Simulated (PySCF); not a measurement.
# UCCSD(T)/3-21G run of HO2 (hydroperoxy)

What is the vertical ionisation energy of HO2 (hydroperoxy) at UCCSD(T)/3-21G? Input form: a Python script.

Program for the calculation: PySCF 2.14.0.

**Experimental background.**

Laser magnetic resonance on the gaseous radical gives the rotational constants. An early determination, taken from a reference work, has A = 20.358 ± 0.003 cm⁻¹, B = 1.1179 ± 0.0008 cm⁻¹ and C = 1.0567 ± 0.0005 cm⁻¹ [3].

Matrix-isolation spectroscopy gives the vibrational fundamentals. A reference work lists the O–H stretch at 3414 cm⁻¹, the bend at 1389 cm⁻¹ and the O–O stretch at 1101 cm⁻¹ [8]. Infrared spectra of carbon-doped solid argon at 10 K, irradiated with vacuum-ultraviolet light, show a band at 1388.5 cm⁻¹ that is assigned to HOO and labelled ν₁ [7]. Its position is that of the bend, usually numbered ν₂. The O–H stretch needs the most care in a comparison: a harmonic calculation on the free molecule should lie higher by roughly 250 cm⁻¹, mostly through anharmonicity, with a matrix shift of some 20 cm⁻¹ included.

Electron spectroscopy of the gas gives a vertical ionisation energy of 11.5 eV for the outermost valence shell [1]. Another reference work gives a first ionisation energy of 11.35 ± 0.01 eV [2]. The lower figure is what would be expected of an adiabatic threshold, so the two need not conflict.

Thermochemical compilations give the enthalpy of formation of the gas from the elements. One evaluation has 15.2 kJ/mol at 0 K and 12.3 kJ/mol at 298 K [4]. An older 298 K value of 13.8 ± 3.3 kJ/mol [6] agrees with the latter within its uncertainty, whereas another old value, 22.2 ± 8 kJ/mol [5], is too high. Zero-point motion raises the 0 K enthalpy by roughly 15 kJ/mol over a purely electronic reaction energy, because the radical holds more zero-point energy than the H₂ and O₂ from which it is formed.

Sources

[1] a printed reference work, on molecular photoionization in astrophysics and aeronomy
[2] a printed reference work, on ionisation energies of gas-phase atoms and small molecules
[3] a printed reference work, on laser magnetic resonance spectra of gaseous free radicals
[4] a printed reference work, on gas-phase enthalpies of formation of atmospheric species
[5] a printed reference work, on heats of formation of free radicals
[6] a printed reference work, on standard thermodynamic properties of minerals and gases
[7] "Laboratory experiments on the low temperature formation of carbonaceous grains in the ISM" (2017, arXiv:1710.08445)
[8] a printed reference work, on vibrational frequencies of small inorganic molecules

The runs below aren't set against these values.

## Step 1: The system as given

The species is HO2 (3 atoms), meant as a doublet with charge 0. As SMILES, `[O]O`. Geometry: relaxed at GFN2-xTB.

Bond lengths: O1–O2 1.302 Å, O2–H3 0.983 Å. Angles: O1–O2–H3 108.4°.

## Step 2: The energy at UCCSD(T)/3-21G

mol.xyz reads:

```xyz
3
HO2
O     -0.366460     0.947510    -0.094170
O     -0.239810    -0.346560    -0.168450
H      0.606270    -0.600950     0.262620
```

input.py reads:

```python
from pyscf import gto, scf, cc

mol = gto.M(
    atom='mol.xyz',
    spin=1,
    basis='3-21g',
    verbose=3,
    max_memory=1860,
    charge=0,
)

mf = scf.UHF(mol)
mf.conv_tol = 1e-10
mf.kernel()
if not mf.converged:
    mf = mf.newton().run(mf.mo_coeff, mf.mo_occ)

mycc = cc.CCSD(mf, frozen=2)
mycc.kernel()
e_t = mycc.ccsd_t()
e_tot = mycc.e_tot + e_t
print(f'total energy: {e_tot:.8f} hartree')
```

Command:

```
OMP_NUM_THREADS=1 python input.py
```

What it wrote:

```text
converged SCF energy = -149.341608429663  <S^2> = 0.75542402  2S+1 = 2.0054167
E(UCCSD) = -149.5682321179005  E_corr = -0.2266236882372466
UCCSD(T) correction = -0.00502368271321379
total energy: -149.57325580 hartree
```

It took 0.7 s on 1 thread of Arm Neoverse V2, shared host; peak memory 0.11 GiB.

## Step 3: The singlet cation, same level

run.py reads:

```python
from pyscf import gto, scf, cc

system = gto.M(
    atom='O -0.366460 0.947510 -0.094170; O -0.239810 -0.346560 -0.168450; H 0.606270 -0.600950 0.262620',
    verbose=3,
    charge=1,
    max_memory=1860,
    basis='3-21g',
    spin=0,
)

calc0 = scf.RHF(system)
calc0.conv_tol = 1e-10
calc0.kernel()
if not calc0.converged:
    calc0 = calc0.newton().run(calc0.mo_coeff, calc0.mo_occ)

mycc = cc.CCSD(calc0, frozen=2)
mycc.kernel()
e_t = mycc.ccsd_t()
e_tot = mycc.e_tot + e_t
print('E = %.10f Eh' % e_tot)
```

Command:

```
OMP_NUM_THREADS=1 python run.py
```

What it wrote:

```text
converged SCF energy = -148.874558253879
E(CCSD) = -149.1632607325625  E_corr = -0.2887024786834232
CCSD(T) correction = -0.0155075031090126
E = -149.1787682357 Eh
```

Wall time 0.6 s (1 thread of Arm Neoverse V2, shared host); peak memory 0.1 GiB.

## Step 4: What came out

At UCCSD(T)/3-21G, 2 core orbitals frozen:

| quantity | value |
| --- | --- |
| doublet HO2: total energy | -149.57326 Eh |
| doublet HO2: dipole moment (Hartree–Fock density) | 2.31 D |
| doublet HO2: HOMO energy (Hartree–Fock orbitals) (highest over α and β) | -12.60 eV |
| doublet HO2: LUMO energy (Hartree–Fock orbitals) (lowest over α and β) | 4.37 eV |
| doublet HO2: correlation energy (2 core orbitals frozen) | -231.6 mEh |
| doublet HO2: (T) correction | -5.02 mEh |
| doublet HO2: ⟨S²⟩ of the reference determinant | 0.755 |
| doublet HO2: T1 diagnostic | 0.031 |
| singlet cation: total energy | -149.17877 Eh |
| singlet cation: HOMO energy (Hartree–Fock orbitals) | -26.04 eV |
| singlet cation: LUMO energy (Hartree–Fock orbitals) | -11.00 eV |
| singlet cation: HOMO–LUMO gap (Hartree–Fock orbitals) | 15.05 eV |
| singlet cation: correlation energy (2 core orbitals frozen) | -304.2 mEh |
| singlet cation: (T) correction | -15.51 mEh |
| singlet cation: T1 diagnostic | 0.042 |
| vertical ionisation energy (to the singlet cation) | 10.735 eV |

In words: Removing an electron at fixed nuclei costs 10.73 eV (248 kcal/mol). Only the singlet of the ionised species was computed; a triplet could lie lower. Mulliken charges (doublet HO2) of the mean-field density run from -0.38 on O2 to +0.42 on H3. The triples (doublet HO2) make up 2.2 % of the correlation energy. The T1 diagnostic (singlet cation) of 0.042 is above the customary mark for such species, so a single reference may not serve. Mulliken charges (singlet cation) of the mean-field density run from -0.02 on O2 to +0.59 on H3.
